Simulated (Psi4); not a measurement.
# HNO2 (nitrous acid) at SVWN5/def2-TZVP

What is the vertical ionisation energy of HNO2 (nitrous acid) at SVWN5/def2-TZVP? The job is set up through a Python script.

The calculation is run with Psi4 1.11.

**What is known from experiment.**

Nitrous acid has planar trans and cis conformers, which need separate calculations. For the ideal gas at 0 K, a reference work gives formation enthalpies from the elements of $-17.37 \pm 0.32$ kcal/mol (trans) and $-16.85 \pm 0.32$ kcal/mol (cis) [1]. Another compilation gives $-78.66$ and $-76.57$ kJ/mol, respectively, for the gas [2]; these fit room temperature rather than 0 K, since the thermal shift makes the formation enthalpy more negative by roughly 6 kJ/mol. Both place trans lower, by $0.52$ kcal/mol [1] and $2.09$ kJ/mol [2]. Zero-point energy makes the 0 K formation enthalpies less negative than static reaction energies, by roughly 5 kcal/mol. The total dipole moment of the gas-phase cis conformer is compiled as $1.423$ D [4].

Infrared spectra were taken at 11 K in solid argon, on material sublimed from electron-irradiated ice and redeposited with the argon; both conformers were identified by comparison with literature band positions [3]. The trans lines include the O–H stretch at $3568.4$ cm$^{-1}$, the N=O stretch at $1688.1$ cm$^{-1}$ and, as the lower member of a close pair, the N–O–H bend at $1263.8$ cm$^{-1}$ [3]. For cis, the N=O stretch lies at $1632.8$ cm$^{-1}$ and the N–O stretch at $850.2$ cm$^{-1}$ [3]. These are anharmonic fundamentals of a molecule held in a matrix. A harmonic calculation should place the O–H stretch higher, by roughly 200 cm$^{-1}$, mostly through anharmonicity, with a smaller contribution from the lowering of this mode by argon.

Sources

[1] a printed reference work, on enthalpies of formation of small gas molecules
[2] a printed reference work, on thermochemical data and chemical exergy of inorganic compounds
[3] "VIZSLA -- Versatile Ice Zigzag Sublimation Setup for Laboratory Astrochemistry" (2021, arXiv:2107.00445)
[4] a printed reference work, on electric dipole moments of small molecules

This is context; the session makes no direct comparison.

## (1) The molecule

The species is HNO2 (4 atoms), meant as a singlet with charge 0. As SMILES, `O=NO`. Geometry: relaxed at PBE0-D4/def2-TZVP.

Bond lengths: O1–N2 1.162 Å, N2–O3 1.397 Å, O3–H4 0.967 Å. Angles: O1–N2–O3 111.2°, N2–O3–H4 102.9°.

## (2) Energy and forces at SVWN5/def2-TZVP

calc.py reads:

```python
import psi4

psi4.set_memory('2200 MB')
psi4.set_num_threads(1)
psi4.set_output_file('output.dat', False)

molecule = psi4.geometry("""
0 1
O
N 1 1.161832
O 2 1.397344 1 111.21317
H 3 0.966964 2 102.94714 1 -179.99954
symmetry c1
""")

options = {'basis': 'def2-TZVP', 'reference': 'rks', 'puream': True, 'e_convergence': 1e-09, 'd_convergence': 1e-08, 'scf_type': 'pk', 'dft_radial_points': 99, 'dft_spherical_points': 590}
psi4.set_options(options)

e, wfn = psi4.gradient('scf', dft_functional={"name": "SVWN5", "x_functionals": {"LDA_X": {}}, "c_functionals": {"LDA_C_VWN": {}}}, molecule=molecule, return_wfn=True)
psi4.oeprop(wfn, 'DIPOLE', 'LOWDIN_CHARGES', 'WIBERG_LOWDIN_INDICES')
print('gradient / Eh bohr^-1')
print(e.np.round(6))
print(f'energy = {wfn.energy():.10f} Eh')
for k, v in sorted(psi4.core.scalar_variables().items()):
    print(f'{k:45s} {v:18.10f}')
```

The run is started by

```
$ python calc.py
```

output.dat:

```text
[...]
  Running in c1 symmetry.
[...]
  Nuclear repulsion =   70.553842733115431
[...]
  Multiplicity = 1
[...]
  Nalpha       = 12
  Nbeta        = 12
[...]
    Number of basis functions: 99
[...]
   @RKS iter   1:  -204.16312379828238   -1.04935e-01   6.70797e-03 ADIIS/DIIS
[...]
   @RKS iter  11:  -204.31133353349244   -7.95808e-12   5.58624e-09 DIIS
[...]
    Orbital Energies [Eh]
    ---------------------
    Doubly Occupied:
       1A    -18.687263     2A    -18.685410     3A    -14.038559
       4A     -1.149508     5A     -0.985268     6A     -0.631920
       7A     -0.524360     8A     -0.480604     9A     -0.466196
      10A     -0.375297    11A     -0.326950    12A     -0.243352
[...]
  @RKS Final Energy:  -204.31133353349244
   => Energetics <=
    Nuclear Repulsion Energy =             70.5538427331154310
    One-Electron Energy =                -420.9982748249539100
    Two-Electron Energy =                 168.9121826157464739
    DFT Exchange-Correlation Energy =     -22.7790840574004179
    Empirical Dispersion Energy =           0.0000000000000000
    VV10 Nonlocal Energy =                  0.0000000000000000
    Total Energy =                       -204.3113335334924443
[...]
  -Total Gradient:
     Atom            X                  Y                   Z
    ------   -----------------  -----------------  -----------------
       1       -0.000000162155    -0.000757823397     0.010843625181
       2        0.000000184371    -0.006203689003    -0.007833620302
       3        0.000000052718     0.009464433429     0.010776272816
       4       -0.000000075340    -0.002498299356    -0.013795308043
[...]
 Multipole Moments:
 ------------------------------------------------------------------------------------
     Multipole            Electronic (a.u.)      Nuclear  (a.u.)        Total (a.u.)
 ------------------------------------------------------------------------------------
 L = 1.  Multiply by 2.5417464519 to convert [e a0] to [Debye]
 Dipole X            :          0.0000020           -0.0000069           -0.0000049
 Dipole Y            :          0.5423697           -0.6550151           -0.1126454
 Dipole Z            :         -0.6886482            1.5491681            0.8605199
 Magnitude           :                                                    0.8678614
[...]
```

On the terminal:

```text
gradient / Eh bohr^-1
[[-0.       -0.000758  0.010844]
 [ 0.       -0.006204 -0.007834]
 [ 0.        0.009464  0.010776]
 [-0.       -0.002498 -0.013795]]
energy = -204.3113335335 Eh
CURRENT ENERGY                                   -204.3113335335
CURRENT REFERENCE ENERGY                         -204.3113335335
DD SOLVATION ENERGY                                 0.0000000000
DFT FUNCTIONAL TOTAL ENERGY                      -204.3113335335
DFT TOTAL ENERGY                                 -204.3113335335
DFT VV10 ENERGY                                     0.0000000000
DFT XC ENERGY                                     -22.7790840574
GRID ELECTRONS ALPHA                               11.9999999955
GRID ELECTRONS BETA                                11.9999999955
GRID ELECTRONS TOTAL                               23.9999999910
NUCLEAR REPULSION ENERGY                           70.5538427331
ONE-ELECTRON ENERGY                              -420.9982748250
PCM POLARIZATION ENERGY                             0.0000000000
PE ENERGY                                           0.0000000000
SCF ITERATION ENERGY                             -204.3113335335
SCF ITERATIONS                                     11.0000000000
SCF TOTAL ENERGY                                 -204.3113335335
TWO-ELECTRON ENERGY                               168.9121826157
XC GRID RADIAL POINTS                              99.0000000000
XC GRID SPHERICAL POINTS                          590.0000000000
XC GRID TOTAL POINTS                           225159.0000000000
```

Wall time 7.2 s (1 thread of AMD EPYC 9R45 (Zen 5), shared host); peak memory 0.54 GiB.

## (3) The doublet cation

run.py reads:

```python
import psi4

psi4.set_memory('2200 MB')
psi4.set_num_threads(1)
psi4.set_output_file('hno2.out', False)

mol = psi4.geometry("""
1 2
O      0.78168521     0.08925176     2.71602777
N      0.60499582    -0.79255114     0.71312595
O     -0.68530918     0.82138836    -0.93097358
H     -0.70135295    -0.11808899    -2.49818014
units bohr
symmetry c1
""")

psi4.set_options({
    'basis': 'def2-TZVP',
    'reference': 'uks',
    'puream': True,
    'e_convergence': 1e-09,
    'd_convergence': 1e-08,
    'scf_type': 'pk',
    'dft_radial_points': 99,
    'dft_spherical_points': 590,
    'maxiter': 100,
})

E, wfn = psi4.gradient('scf', dft_functional={"name": "SVWN5", "x_functionals": {"LDA_X": {}}, "c_functionals": {"LDA_C_VWN": {}}}, molecule=mol, return_wfn=True)
print('gradient / Eh bohr^-1')
print(E.np.round(6))
print(f'energy = {wfn.energy():.10f} Eh')
```

The run is started by

```
$ python run.py
```

hno2.out:

```text
[...]
  Running in c1 symmetry.
[...]
  Nuclear repulsion =   70.553867082187708
[...]
  Multiplicity = 2
[...]
  Nalpha       = 12
  Nbeta        = 11
[...]
    Number of basis functions: 99
[...]
   @UKS iter   1:  -203.82645150572100    2.31739e-01   4.76414e-03 ADIIS/DIIS
[...]
   @UKS iter  13:  -203.90084676278369   -2.89901e-12   5.48287e-09 DIIS
[...]
   @S^2 Observed:                7.518402273E-01
[...]
    Orbital Energies [Eh]
    ---------------------
    Alpha Occupied:
       1A    -19.102209     2A    -19.054490     3A    -14.430082
       4A     -1.525169     5A     -1.339641     6A     -0.983066
       7A     -0.889586     8A     -0.834416     9A     -0.825546
      10A     -0.727509    11A     -0.664271    12A     -0.626531
    Alpha Virtual:
      13A     -0.488169    14A     -0.294405    15A     -0.231584
      16A     -0.101198    17A     -0.026795    18A      0.012263
      19A      0.018544    20A      0.073233    21A      0.096704
      22A      0.126719    23A      0.142892    24A      0.153376
      25A      0.186081    26A      0.222896    27A      0.275155
[...]
  @UKS Final Energy:  -203.90084676278369
   => Energetics <=
    Nuclear Repulsion Energy =             70.5538670821877076
    One-Electron Energy =                -412.4486826722099977
    Two-Electron Energy =                 160.3593201276206912
    DFT Exchange-Correlation Energy =     -22.3653513003820912
    Empirical Dispersion Energy =           0.0000000000000000
    VV10 Nonlocal Energy =                  0.0000000000000000
    Total Energy =                       -203.9008467627836865
[...]
 Multipole Moments:
 ------------------------------------------------------------------------------------
     Multipole            Electronic (a.u.)      Nuclear  (a.u.)        Total (a.u.)
 ------------------------------------------------------------------------------------
 L = 1.  Multiply by 2.5417464519 to convert [e a0] to [Debye]
 Dipole X            :          0.3850618           -0.4475488           -0.0624870
 Dipole Y            :         -0.3309746           -0.0906441           -0.4216187
 Dipole Z            :          0.7335212           -1.6187798           -0.8852586
 Magnitude           :                                                    0.9825221
[...]
  -Total Gradient:
     Atom            X                  Y                   Z
    ------   -----------------  -----------------  -----------------
       1       -0.013971038916     0.044159740500     0.025215103502
       2        0.036943307962    -0.091088326977    -0.025273880730
       3       -0.026754328221     0.034542919520    -0.032352189087
       4        0.003785053620     0.012385595635     0.032420706290
[...]
```

The script printed:

```text
gradient / Eh bohr^-1
[[-0.013971  0.04416   0.025215]
 [ 0.036943 -0.091088 -0.025274]
 [-0.026754  0.034543 -0.032352]
 [ 0.003785  0.012386  0.032421]]
energy = -203.9008467628 Eh
```

Run time: 11 s. Hardware: 1 thread of AMD EPYC 9R45 (Zen 5), shared host; peak memory 0.54 GiB.

## (4) Summary of results

Level: SVWN5/def2-TZVP.

| quantity | value |
| --- | --- |
| singlet HNO2: total energy | -204.31133 Eh |
| singlet HNO2: dipole moment | 2.21 D |
| singlet HNO2: HOMO energy | -6.62 eV |
| singlet HNO2: LUMO energy | -3.59 eV |
| singlet HNO2: HOMO–LUMO gap | 3.04 eV |
| singlet HNO2: largest force on an atom | 0.738 eV/Å |
| doublet cation: total energy | -203.90085 Eh |
| doublet cation: HOMO energy (highest over α and β) | -17.05 eV |
| doublet cation: LUMO energy (lowest over α and β) | -15.81 eV |
| doublet cation: ⟨S²⟩ | 0.752 |
| doublet cation: largest force on an atom | 5.219 eV/Å |
| vertical ionisation energy (to the doublet cation) | 11.170 eV |

In words: Removing an electron at fixed nuclei costs 11.17 eV (258 kcal/mol). The largest force (singlet HNO2) is 0.74 eV/Å: the shape isn't a stationary point for this species at this level. −ε(HOMO) before ionisation, 6.62 eV, is 4.55 eV below this ionisation energy.
